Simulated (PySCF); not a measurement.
# C₇H₈: electronic structure in real space

For C₇H₈, the scripts below analyse its density (charges, bond critical points, surface potential), measure its response to a uniform field and see where an electron leaves and enters.

Computed with PySCF 2.14.0. Level: levels as typed in each script, gas phase, geometry from GFN2-xTB.

## Step 1: The system as given

SMILES `Cc1ccccc1`, 15 atoms, charge 0, spin multiplicity 1.

Bond lengths: C1–C2 1.499 Å, C1–H8 1.091 Å, C1–H9 1.088 Å, C1–H10 1.087 Å, C2–C3 1.389 Å, C2–C7 1.389 Å, C3–C4 1.383 Å, C3–H11 1.081 Å, C4–C5 1.384 Å, C4–H12 1.080 Å, C5–C6 1.384 Å, C5–H13 1.080 Å, C6–C7 1.383 Å, C6–H14 1.080 Å, C7–H15 1.081 Å. Angles: C2–C1–H8 109.9°, C2–C1–H9 110.9°, C2–C1–H10 111.0°, H8–C1–H9 107.8°, H8–C1–H10 108.2°, H9–C1–H10 109.0°, C1–C2–C3 120.7°, C1–C2–C7 120.7°, C3–C2–C7 118.6°, C2–C3–C4 120.8°, C2–C3–H11 119.5°, C4–C3–H11 119.8°, C3–C4–C5 120.1°, C3–C4–H12 119.8°, C5–C4–H12 120.0°, C4–C5–C6 119.6°, C4–C5–H13 120.2°, C6–C5–H13 120.2° and more.

Coordinates:

```mol
C7H8
  3D, bonds by distance, orders not assigned

 15 15  0  0  0  0  0  0  0  0999 V2000
   -2.4026   -0.0006   -0.0050 C   0  0
   -0.9036    0.0001    0.0101 C   0  0
   -0.1946    1.1946    0.0057 C   0  0
    1.1888    1.1964   -0.0014 C   0  0
    1.8851    0.0001   -0.0047 C   0  0
    1.1890   -1.1963   -0.0016 C   0  0
   -0.1945   -1.1947    0.0056 C   0  0
   -2.7638    0.0029   -1.0342 H   0  0
   -2.7962    0.8852    0.4894 H   0  0
   -2.7961   -0.8857    0.4893 H   0  0
   -0.7328    2.1322    0.0096 H   0  0
    1.7252    2.1344   -0.0032 H   0  0
    2.9651    0.0001   -0.0083 H   0  0
    1.7255   -2.1342   -0.0035 H   0  0
   -0.7326   -2.1324    0.0094 H   0  0
  1  2  8  0
  2  3  8  0
  3  4  8  0
  4  5  8  0
  5  6  8  0
  6  7  8  0
  1  8  8  0
  1  9  8  0
  1 10  8  0
  3 11  8  0
  4 12  8  0
  5 13  8  0
  6 14  8  0
  7 15  8  0
  2  7  8  0
M  END
```

## Step 2: Density, bond paths and surface potential (BLYP/6-31+g*)

File input.py:

```python
import numpy as np
from pyscf import gto, scf, dft
from pyscf.scf import atom_ks, atom_hf
from scipy.linalg import block_diag

def solve(mol, dm0=None, hcore=None):
    mf = (dft.UKS if mol.spin else dft.RKS)(mol, xc='blyp')
    mf.grids.level = 3
    mf = mf.density_fit(auxbasis='def2-universal-jkfit')
    mf.conv_tol, mf.max_cycle = 1e-8, 80
    if hcore is not None:
        mf.get_hcore = lambda *args: hcore
    mf.kernel(dm0)
    if not mf.converged:
        mf = mf.newton().run(mf.mo_coeff, mf.mo_occ, max_cycle=30)
    assert mf.converged, 'SCF not converged'
    return mf

mol = gto.M(atom='''
C     -2.40260    -0.00058    -0.00495
C     -0.90361     0.00010     0.01007
C     -0.19462     1.19460     0.00572
C      1.18883     1.19641    -0.00145
C      1.88509     0.00007    -0.00475
C      1.18898    -1.19632    -0.00159
C     -0.19447    -1.19469     0.00557
H     -2.76378     0.00287    -1.03425
H     -2.79616     0.88518     0.48939
H     -2.79605    -0.88565     0.48929
H     -0.73284     2.13221     0.00961
H      1.72521     2.13436    -0.00324
H      2.96511     0.00009    -0.00830
H      1.72548    -2.13420    -0.00350
H     -0.73258    -2.13236     0.00936
''', basis='6-31+g*', charge=0, spin=0, verbose=4)
mf = solve(mol)
mf.analyze()
# spherically averaged free atoms, for the promolecule
atm = atom_ks.get_atm_nrks(mol, xc='blyp')
pro = block_diag(*[(atm[a[0]][2] * atm[a[0]][3]) @ atm[a[0]][2].T for a in mol._atom])
np.savez('result.npz', e=mf.e_tot, c=mf.mo_coeff, occ=mf.mo_occ, eps=mf.mo_energy, pro=pro, dip=mf.dip_moment(verbose=0), s2=mf.spin_square()[0])
```

On the command line:

```
> OMP_NUM_THREADS=1 python input.py
```

## Step 4: Response to an electric field (HF/6-31+g*)

input.py, as its differences from that of step 2:

```diff
@@ -6,4 +6,3 @@
 def solve(mol, dm0=None, hcore=None):
-    mf = (dft.UKS if mol.spin else dft.RKS)(mol, xc='blyp')
-    mf.grids.level = 3
+    mf = scf.UHF(mol) if mol.spin else scf.RHF(mol)
     mf = mf.density_fit(auxbasis='def2-universal-jkfit')
@@ -35,7 +34,13 @@
 ''', basis='6-31+g*', charge=0, spin=0, verbose=4)
+field = np.array([0.0, 0.0, 0.004])  # atomic units
+mol.set_common_orig(mol.atom_charges() @ mol.atom_coords() / mol.atom_charges().sum())
 mf = solve(mol)
-mf.analyze()
+out = dict(dm0=mf.make_rdm1(), d0=mf.dip_moment(unit='AU'), e0=mf.e_tot)
+for name, sign in (('p', 1), ('m', -1)):
+    h = mf.get_hcore() + sign * np.einsum('x,xij->ij', field, mol.intor('int1e_r'))
+    mi = solve(mol, mf.make_rdm1(), h)
+    out.update({'dm' + name: mi.make_rdm1(), 'd' + name: mi.dip_moment(unit='AU'), 'e' + name: mi.e_tot})
 # spherically averaged free atoms, for the promolecule
-atm = atom_ks.get_atm_nrks(mol, xc='blyp')
+atm = scf.atom_hf.get_atm_nrhf(mol)
 pro = block_diag(*[(atm[a[0]][2] * atm[a[0]][3]) @ atm[a[0]][2].T for a in mol._atom])
-np.savez('result.npz', e=mf.e_tot, c=mf.mo_coeff, occ=mf.mo_occ, eps=mf.mo_energy, pro=pro, dip=mf.dip_moment(verbose=0), s2=mf.spin_square()[0])
+np.savez('result.npz', pro=pro, **out)
```

## Step 6: Removing and adding an electron (PBE0/def2-svp)

File input.py:

```python
import numpy as np
from pyscf import gto, scf, dft
from pyscf.scf import atom_ks, atom_hf
from scipy.linalg import block_diag

def solve(mol, dm0=None, hcore=None):
    mf = (dft.UKS if mol.spin else dft.RKS)(mol, xc='pbe0')
    mf.grids.level = 3
    mf = mf.density_fit(auxbasis='def2-universal-jkfit')
    mf.conv_tol, mf.max_cycle = 1e-8, 80
    if hcore is not None:
        mf.get_hcore = lambda *args: hcore
    mf.kernel(dm0)
    if not mf.converged:
        mf = mf.newton().run(mf.mo_coeff, mf.mo_occ, max_cycle=30)
    assert mf.converged, 'SCF not converged'
    return mf

mol = gto.M(atom='''
C     -2.40260    -0.00058    -0.00495
C     -0.90361     0.00010     0.01007
C     -0.19462     1.19460     0.00572
C      1.18883     1.19641    -0.00145
C      1.88509     0.00007    -0.00475
C      1.18898    -1.19632    -0.00159
C     -0.19447    -1.19469     0.00557
H     -2.76378     0.00287    -1.03425
H     -2.79616     0.88518     0.48939
H     -2.79605    -0.88565     0.48929
H     -0.73284     2.13221     0.00961
H      1.72521     2.13436    -0.00324
H      2.96511     0.00009    -0.00830
H      1.72548    -2.13420    -0.00350
H     -0.73258    -2.13236     0.00936
''', basis='def2-svp', charge=0, spin=0, verbose=4)
mf = solve(mol)
out = dict(e0=mf.e_tot, dm0=mf.make_rdm1(), c=mf.mo_coeff, occ=mf.mo_occ, eps=mf.mo_energy)
for name, dq, spin in [('cation', 1, 1), ('anion', -1, 1)]:
    ion = mol.copy().set(charge=mol.charge + dq, spin=spin).build()
    mi = solve(ion)
    if spin and dq > 0 and mol.nao < 130:
        c, _, stable, _ = mi.stability(return_status=True)
        if not stable:
            mi = solve(ion, mi.make_rdm1(c, mi.mo_occ))
    print(name, 'vertical energy change / eV', (mi.e_tot - mf.e_tot) * 27.211386)
    out.update({'e_' + name: mi.e_tot, 'dm_' + name: mi.make_rdm1(), 's2_' + name: mi.spin_square()[0], 'eps_' + name: mi.mo_energy, 'occ_' + name: mi.mo_occ})
# spherically averaged free atoms, for the promolecule
atm = atom_ks.get_atm_nrks(mol, xc='pbe0')
pro = block_diag(*[(atm[a[0]][2] * atm[a[0]][3]) @ atm[a[0]][2].T for a in mol._atom])
np.savez('result.npz', pro=pro, **out)
```

(Steps that only read results are left out.)

**Question.** What will these runs give? Wanted: dipole moment; HOMO, LUMO; polarisability along the field; vertical ionisation energy; vertical electron affinity.

**Answer**, as computed:

```
                                   quantity            value
               dipole moment (BLYP/6-31+g*)           0.39 D
                  HOMO, LUMO (BLYP/6-31+g*)  -5.74, -0.82 eV
polarisability along the field (HF/6-31+g*)       48.7 bohr³
 vertical ionisation energy (PBE0/def2-svp)          8.86 eV
 vertical electron affinity (PBE0/def2-svp)         -1.93 eV
```

In words: At BLYP/6-31+g*: The highest Hirshfeld charge is on H13 (+0.04 e), the lowest on C1 (−0.08 e). Against the measured dipole moment of C7H8, 0.332 D (NIST CCCBDB Release 22 (SRD 101), experimental dipoles), the calculated 0.39 D is off by +0.06 D. The geometry is from GFN2-xTB, and vibration is left out. The ionisation energy from two SCF runs, 8.86 eV, lies 1.9 eV above −ε(HOMO) = 6.92 eV of the same level, PBE0/def2-svp, since self-interaction lifts this functional's HOMO. The geometry was not optimised at these levels.

**Sources of the measured values.**

The standard enthalpy of formation of the gas is compiled as $50.00$ kJ/mol [1] and $50.4$ kJ/mol [2]; a third compilation has $11.950$ kcal/mol at $298.15$ K [3], which is the first value in other units. Reference works copy one another, so this agreement is no measure of accuracy. A static atomisation energy must first be lowered by the zero-point energy, roughly $3.5$ eV for toluene, before it is turned into an enthalpy of formation.

The first ionisation energy is compiled as $8.83$ eV [5] and $8.820$ eV [6]. Both match the well-known adiabatic threshold, so the cation should be relaxed in the calculation.

The positron binding energy is $173 \pm 5$ meV, found by energy-resolved annihilation in the gas from the shift of the C–H stretch resonance [4]. It tests a calculation of the positron bound to the molecule, including their correlation.

For the dipole moment, one compilation gives $0.37$ D in the gas [8], and a table of solvent properties gives $0.31$ D [9]. The second is doubtful as a gas-phase value, the usual one being about $0.38$ D.

The proton affinity is compiled as $794$ kJ/mol [12], which is high against the usual $784$ kJ/mol and unsuited to a close test.

The methyl protons have a compiled NMR shift of $2.35$ ppm [10] or $2.3$ ppm [11], equal within rounding. Such tabled shifts are normally measured in solution, so they are no close test of a calculation on the free molecule. Computed shieldings also need averaging over the three protons and a reference shielding.

The enthalpy of vaporisation, $33.18$ kJ/mol at the boiling point, $383.78$ K [7], involves the liquid and cannot be compared with a calculation on the molecule alone.

Sources

[1] a printed reference work, on standard thermodynamic data of inorganic and organic substances
[2] a printed reference work, on standard thermodynamic data of inorganic and organic substances
[3] a printed reference work, on heats and free energies of formation of compounds
[4] "Positron annihilation and binding in aromatic and other ring molecules" (2023, arXiv:2312.02779)
[5] a printed reference work, on atmospheric pressure photoionization in mass spectrometry
[6] a printed reference work, on ionisation energies of atoms and small molecules
[7] a printed reference work, on melting and boiling enthalpies of pure substances
[8] a printed reference work, on dipole moments of bonds and organic groups
[9] a printed reference work, on solvent evaporation and extraction for recycling nanomaterials
[10] a printed reference work, on organic acidities, proton shifts and infrared bands
[11] a printed reference work, on proton NMR shifts, units and azeotrope tables
[12] a printed reference work, on proton affinities in chemical ionization mass spectrometry

From NIST CCCBDB Release 22 (SRD 101), experimental dipoles, for the gas of C7H8: dipole moment 0.332 D.

Time and hardware: 3 timed runs behind this (inputs of 15 atoms) took 3.6 to 52 s of wall time each, on one thread of Intel Xeon 6975P-C (Granite Rapids). The hosts were shared with other jobs, which can slow a run.
